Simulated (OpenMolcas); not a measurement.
# BF3 (boron trifluoride): levels of theory compared

Wanted: a comparison of 6 runs (HF/STO-3G, B3LYP/6-31G*, B3LYP/aug-cc-pVDZ, M06-2X/aug-cc-pVDZ, M06-L/aug-cc-pVDZ, PBE/aug-cc-pVDZ) of BF3 (boron trifluoride). 

The results are computed with OpenMolcas 26.06.

**Experimental background.**

Boron trifluoride is a planar molecule of $D_{3h}$ symmetry. A compiled B–F distance, obtained from electron diffraction and infrared data, is $1.313$ Å [8].

Compiled vibrational fundamentals for the isotopologue $^{10}$BF$_3$ are $888\ \mathrm{cm^{-1}}$ for $\nu_1$ ($A_1'$), $718\ \mathrm{cm^{-1}}$ for $\nu_2$ ($A_2''$), $1505\ \mathrm{cm^{-1}}$ for $\nu_3$ ($E'$) and $482\ \mathrm{cm^{-1}}$ for $\nu_4$ ($E'$) [6]. In absolute terms the boron mass matters most for $\nu_3$, which lies some $50\ \mathrm{cm^{-1}}$ lower in the more abundant $^{11}$BF$_3$, whereas $\nu_1$ leaves the boron atom at rest and is almost unaffected. Compared with a static calculation, vibrational averaging lengthens the bond by a few thousandths of an ångström, and anharmonicity places the fundamentals about 1–2 % below the harmonic wavenumbers.

The compiled enthalpy of formation of the gas from the elements is $-271.082\ \mathrm{kcal\,mol^{-1}}$ at 0 K [1] and $-1135.95 \pm 0.8\ \mathrm{kJ\,mol^{-1}}$ at 298.15 K [2]. The standard molar entropy of the gas at 298.15 K is given as $254.12\ \mathrm{J\,mol^{-1}\,K^{-1}}$ [5].

Compiled ionisation energies from ultraviolet photoelectron spectroscopy cover four bands. The first, assigned to $1a_2'$, has an adiabatic energy of $15.57 \pm 0.02$ eV and a vertical energy of $15.95 \pm 0.02$ eV [4]. In the same order, the values are $16.30 \pm 0.01$ and $16.67 \pm 0.01$ eV for $1e''$, $16.92 \pm 0.01$ and $17.14 \pm 0.01$ eV for $3e'$, and $18.98 \pm 0.01$ and $19.13 \pm 0.02$ eV for $1a_2''$ [4]. The assignment of the first three bands is disputed: another study gives them to $3e'$, $1a_2'$ and $1e''$, in that order [4]. The gap between adiabatic and vertical energies narrows from $0.38$ eV in the first band to $0.15$ eV in the last.

Vacuum-ultraviolet absorption was measured with synchrotron radiation on gas enriched in $^{10}$B, at pressures up to 101 kPa; the uncertainty of $\pm 0.25$ nm on each peak reflects the spectrometer resolution [3]. The absorption in this range is very weak. Peaks occur at $137.88$, $139.41$ and $140.76$ nm in one band, and at $154.56$, $157.37$ and $159.95$ nm in a second [3]. A third band has peaks at $193.97$, $195.59$, $197.04$, $198.62$, $200.16$, $201.70$ and $203.37$ nm, tentatively read as a vibrational series of a transition that changes the molecular symmetry [3]. Neighbouring peaks in this band are about $0.05$ eV apart; if the reading is right, they mark vibronic levels, and no single one gives the vertical excitation energy. At shorter wavelengths, earlier work quoted in the same paper found its longest-wavelength distinctive feature at 95 nm, with a peak cross section of 45 Mb [3].

The compiled average dipole polarizability of the ground state is $3.31 \times 10^{-24}\ \mathrm{cm^3}$ [7]. This is well above the usual electronic polarizability, about $2.4 \times 10^{-24}\ \mathrm{cm^3}$, and is unsuited to comparison with a purely electronic result.

Compiled nuclear magnetic resonance data give a $^{19}$F shift of $-131$ ppm relative to CFCl$_3$, a $^{11}$B shift of $10$ ppm relative to Et$_2$O·BF$_3$, and a one-bond $^{11}$B–$^{19}$F coupling of $15$ Hz [9].

Sources

[1] a printed reference work, on thermochemical data of barium, beryllium, bismuth, boron compounds
[2] a printed reference work, on standard thermochemical values of elements and compounds
[3] "High-resolution, vacuum-ultraviolet absorption spectrum of boron trifluoride" (2014, arXiv:1410.4737)
[4] a printed reference work, on ultraviolet photoelectron ionization energies of small molecules
[5] a printed reference work, on thermodynamic functions of common elements and compounds
[6] a printed reference work, on vibrational frequencies of planar XY3 molecules and ions
[7] a printed reference work, on average electric dipole polarizabilities of molecules
[8] a printed reference work, on gas-phase structures of small inorganic molecules
[9] a printed reference work, on NMR chemical shifts and coupling constants of heteronuclei

The runs below aren't set against these values.

### Step 1. The structure to begin with

BF3: 4 atoms, total charge 0, spin state singlet. SMILES: `FB(F)F`. Geometry: relaxed at PBE0-D4/def2-TZVP.

Bond lengths: F1–B2 1.311 Å, B2–F3 1.311 Å, B2–F4 1.311 Å. Angles: F1–B2–F3 120.0°, F1–B2–F4 120.0°, F3–B2–F4 120.0°.

### Step 2. Energy and forces at HF/STO-3G (run 1)

Input file calc.input:

```
* BF3 Hartree-Fock
>>> EXPORT MOLCAS_PRINT=2

&GATEWAY
  BASLIB=$CurrDir
  BASISSET
  F.STO-3G....
  F1 0.543870 0.210740 1.174280 angstrom
  F3 -0.265170 -1.223510 -0.389620 angstrom
  F4 -0.278730 1.012770 -0.784660 angstrom
  End of Basis
  BASISSET
  B.STO-3G....
  B2 0.000020 0.000000 0.000010 angstrom
  End of Basis

&SEWARD

&SCF
  THRESHOLDS=1e-10 1e-07 1e-07 1e-05
  PRORBITALS=1 1

&ALASKA
```

The basis set STO-3G is read from a file made from the Basis Set Exchange's data (not shown).

On the command line:

```
$ export MOLCAS_MEM=1860
$ pymolcas calc.input > calc.log
```

The program printed:

```text
--- Start Module: gateway ---
[...]
--- Stop Module: gateway /rc=_RC_ALL_IS_WELL_ ---
[...]
      Basis functions           20
[...]
--- Start Module: scf ---
[...]
       Convergence after   9 Iterations
[...]
::    Total SCF energy                               -318.6619163259
[...]
      Total spin, S                                     0.0000000000
[...]
      Total electronic charge=   32.000000
      Total            charge=   -0.000000
[...]
      Dipole Moment (debye):
      Origin of the operator (angstrom)=   -0.0000   -0.0000    0.0000
                   X=  1.4576E-04               Y=  4.6058E-06               Z=  7.6497E-05           Total=  1.6468E-04
      Quadrupole Moment (debye*angstrom):
[...]
--- Stop Module: scf /rc=_RC_ALL_IS_WELL_ ---
--- Start Module: alaska ---
[...]
 *              Molecular gradients               *
 **************************************************
  Irreducible representation: a
 ------------------------------------------------------------------------------------------
                              X                       Y                       Z
 ------------------------------------------------------------------------------------------
  F1                1.28400812193163E-03    4.99568554808150E-04    2.77826651385027E-03
  F3               -6.33014253878184E-04   -2.89481681383563E-03   -9.28062953683195E-04
  F4               -6.64426996821454E-04    2.39349390225740E-03   -1.86079308437748E-03
  B2                1.34331287663296E-05    1.75435678606520E-06    1.05895242145127E-05
 ------------------------------------------------------------------------------------------
--- Stop Module: alaska /rc=_RC_ALL_IS_WELL_ ---
[...]
```

It took 1.5 s on 1 thread of Arm Neoverse V2, shared host; peak memory 0.37 GiB.

### Step 3. Energy and gradient at B3LYP/6-31G(d) (spherical functions) (run 2)

Input file struct.xyz:

```xyz
4

F      0.543870     0.210740     1.174280
B      0.000020     0.000000     0.000010
F     -0.265170    -1.223510    -0.389620
F     -0.278730     1.012770    -0.784660
```

Input file test.input:

```
&GATEWAY
  BASLIB = $CurrDir
  COORD = struct.xyz
  BASIS = 6-31Gs
  GROUP = NoSym

&SEWARD
  GRIDINPUT
  Grid=UltraFine
  End of Grid

&SCF
  KSDFT = B3LYP
  THRESHOLDS = 1e-10 1e-07 1e-07 1e-05
  PRORBITALS = 1

&ALASKA
```

The basis set 6-31G* is read from a file made from the Basis Set Exchange's data (not shown).

On the command line:

```
$ export MOLCAS_MEM=1860
$ pymolcas test.input > test.log
```

The program printed:

```text
--- Start Module: gateway ---
[...]
--- Stop Module: gateway /rc=_RC_ALL_IS_WELL_ ---
[...]
      Basis functions           56
[...]
--- Start Module: scf ---
[...]
       Convergence after  10 Iterations
[...]
::    Total KS-DFT energy                            -324.5489919994
[...]
      Total spin, S                                     0.0000000000
[...]
      Total electronic charge=   32.000000
      Total            charge=   -0.000000
[...]
      Dipole Moment (debye):
      Origin of the operator (angstrom)=   -0.0000    0.0000    0.0000
                   X=  1.4887E-04               Y=  6.4626E-06               Z=  8.4398E-05           Total=  1.7125E-04
      Quadrupole Moment (debye*angstrom):
[...]
--- Stop Module: scf /rc=_RC_ALL_IS_WELL_ ---
[...]
--- Start Module: alaska ---
[...]
 *              Molecular gradients               *
 **************************************************
  Irreducible representation: a
 ------------------------------------------------------------------------------------------
                              X                       Y                       Z
 ------------------------------------------------------------------------------------------
  F1               -3.12980343876390E-03   -1.21117247565339E-03   -6.75207090490915E-03
  B2                1.08881244273623E-05    2.68194330736939E-06    6.73185803681638E-06
  F3                1.52046591853594E-03    7.03597268374168E-03    2.23651908020805E-03
  F4                1.59844939580545E-03   -5.82748215142104E-03    4.50881996671981E-03
 ------------------------------------------------------------------------------------------
--- Stop Module: alaska /rc=_RC_ALL_IS_WELL_ ---
[...]
```

Run time: 7.5 s. Hardware: 1 thread of Arm Neoverse V2, shared host; peak memory 0.39 GiB.

### Step 4. Energy and gradient at B3LYP/aug-cc-pVDZ (run 3)

Input file geom.xyz:

```xyz
4

F      0.543870     0.210740     1.174280
B      0.000020     0.000000     0.000010
F     -0.265170    -1.223510    -0.389620
F     -0.278730     1.012770    -0.784660
```

Input file job.input:

```
>>> EXPORT MOLCAS_PRINT=2

&gateway
 baslib = $CurrDir
 coord = geom.xyz
 basis = aug-cc-pVDZ
 group = NoSym

&seward
 gridinput
 Grid=UltraFine
 End of Grid

&scf
 ksdft = B3LYP
 thresholds = 1e-10 1e-07 1e-07 1e-05
 prorbitals = 1 1

&alaska
```

The basis set aug-cc-pVDZ is read from a file made from the Basis Set Exchange's data (not shown).

On the command line:

```
$ export MOLCAS_MEM=1860
$ pymolcas job.input > job.log
```

The program printed:

```text
--- Start Module: gateway ---
[...]
--- Stop Module: gateway /rc=_RC_ALL_IS_WELL_ ---
[...]
      Basis functions           92
[...]
--- Start Module: scf ---
[...]
       Convergence after  12 Iterations
[...]
::    Total KS-DFT energy                            -324.5953884046
[...]
      Total spin, S                                     0.0000000000
[...]
      Total electronic charge=   32.000000
      Total            charge=   -0.000000
[...]
      Dipole Moment (debye):
      Origin of the operator (angstrom)=   -0.0000    0.0000    0.0000
                   X=  1.5258E-04               Y=  6.6197E-06               Z=  8.7761E-05           Total=  1.7614E-04
      Quadrupole Moment (debye*angstrom):
[...]
--- Stop Module: scf /rc=_RC_ALL_IS_WELL_ ---
[...]
--- Start Module: alaska ---
[...]
 *              Molecular gradients               *
 **************************************************
  Irreducible representation: a
 ------------------------------------------------------------------------------------------
                              X                       Y                       Z
 ------------------------------------------------------------------------------------------
  F1               -6.88000117288112E-03   -2.66439088531278E-03   -1.48489354164933E-02
  B2                1.07167363003982E-05    1.90408516223874E-06    6.20557289501855E-06
  F3                3.34850010568077E-03    1.54728601961835E-02    4.92236902966958E-03
  F4                3.52078433088820E-03   -1.28103733960820E-02    9.92036081385983E-03
 ------------------------------------------------------------------------------------------
--- Stop Module: alaska /rc=_RC_ALL_IS_WELL_ ---
[...]
```

Run time: 20 s. Hardware: 1 thread of Arm Neoverse V2, shared host; peak memory 0.51 GiB.

Runs 4 to 5 aren't shown in full; the table further down has their settings and results.

### Step 5. Energy and forces at PBE/aug-cc-pVDZ (run 6)

Input file test.input:

```
* BF3 Kohn-Sham DFT

&GATEWAY
 BASLIB=$CurrDir
 COORD
 4
 angstrom
 F        0.543870       0.210740       1.174280
 B        0.000020       0.000000       0.000010
 F       -0.265170      -1.223510      -0.389620
 F       -0.278730       1.012770      -0.784660
 BASIS=aug-cc-pVDZ
 GROUP=NoSym

&SEWARD
 GRIDINPUT
 Grid=UltraFine
 End of Grid

&SCF
 KSDFT=PBE
 THRESHOLDS=1e-10 1e-07 1e-07 1e-05
 PRORBITALS=1

&ALASKA
```

The basis set aug-cc-pVDZ is read from a file made from the Basis Set Exchange's data (not shown).

On the command line:

```
$ export MOLCAS_MEM=1860
$ pymolcas test.input > test.log
```

The program printed:

```text
--- Start Module: gateway ---
[...]
--- Stop Module: gateway /rc=_RC_ALL_IS_WELL_ ---
[...]
      Basis functions           92
[...]
--- Start Module: scf ---
[...]
       Convergence after  12 Iterations
[...]
::    Total KS-DFT energy                            -324.2692663935
[...]
      Total spin, S                                     0.0000000000
[...]
      Total electronic charge=   32.000000
      Total            charge=   -0.000000
[...]
      Dipole Moment (debye):
      Origin of the operator (angstrom)=   -0.0000    0.0000    0.0000
                   X=  1.3950E-04               Y=  6.8328E-06               Z=  8.4381E-05           Total=  1.6318E-04
      Quadrupole Moment (debye*angstrom):
[...]
--- Stop Module: scf /rc=_RC_ALL_IS_WELL_ ---
[...]
--- Start Module: alaska ---
[...]
 *              Molecular gradients               *
 **************************************************
  Irreducible representation: a
 ------------------------------------------------------------------------------------------
                              X                       Y                       Z
 ------------------------------------------------------------------------------------------
  F1               -1.09853729520051E-02   -4.25553225048114E-03   -2.37133974070254E-02
  B2                9.87822096364837E-06    2.16841201021417E-06    6.41771837413268E-06
  F3                5.35064455011725E-03    2.47090874959000E-02    7.86391599033820E-03
  F4                5.62485018090264E-03   -2.04557236574612E-02    1.58430636982807E-02
 ------------------------------------------------------------------------------------------
--- Stop Module: alaska /rc=_RC_ALL_IS_WELL_ ---
[...]
```

It took 19 s on 1 thread of Arm Neoverse V2, shared host; peak memory 0.51 GiB.

### Step 6. All runs side by side

| run | level | integration grid | energy (Eh) | dipole moment (D) | HOMO energy (eV) | LUMO energy (eV) | wall time |
| --- | --- | --- | --- | --- | --- | --- | --- |
| 1 | HF/STO-3G | – | -318.661916 | 0.00 | -13.03 | 9.29 | 1.5 s |
| 2 | B3LYP/6-31G* (spherical functions) | UltraFine | -324.548992 | 0.00 | -11.25 | 1.09 | 7.5 s |
| 3 | B3LYP/aug-cc-pVDZ | UltraFine | -324.595388 | 0.00 | -11.95 | -0.50 | 20 s |
| 4 | M06-2X/aug-cc-pVDZ | UltraFine | -324.496664 | 0.00 | -14.43 | -0.15 | 24 s |
| 5 | M06-L/aug-cc-pVDZ | UltraFine | -324.550622 | 0.00 | -10.52 | -0.43 | 25 s |
| 6 | PBE/aug-cc-pVDZ | UltraFine | -324.269266 | 0.00 | -10.07 | -0.81 | 19 s |

### Step 7. Results

```
                       quantity          value
            run 6: total energy  -324.26927 Eh
           run 6: dipole moment         0.00 D
             run 6: HOMO energy      -10.07 eV
             run 6: LUMO energy       -0.81 eV
           run 6: HOMO–LUMO gap        9.26 eV
run 6: largest force on an atom     1.362 eV/Å
```

What this shows: The HOMO–LUMO gap runs from 9.26 eV (PBE/aug-cc-pVDZ) to 22.31 eV (HF/STO-3G). The two ends differ in method and basis. Totals of different functionals can't be ranked against each other. In run 1 the basis is minimal, so the values are rough. All runs together took 97 s, the longest 25 s.
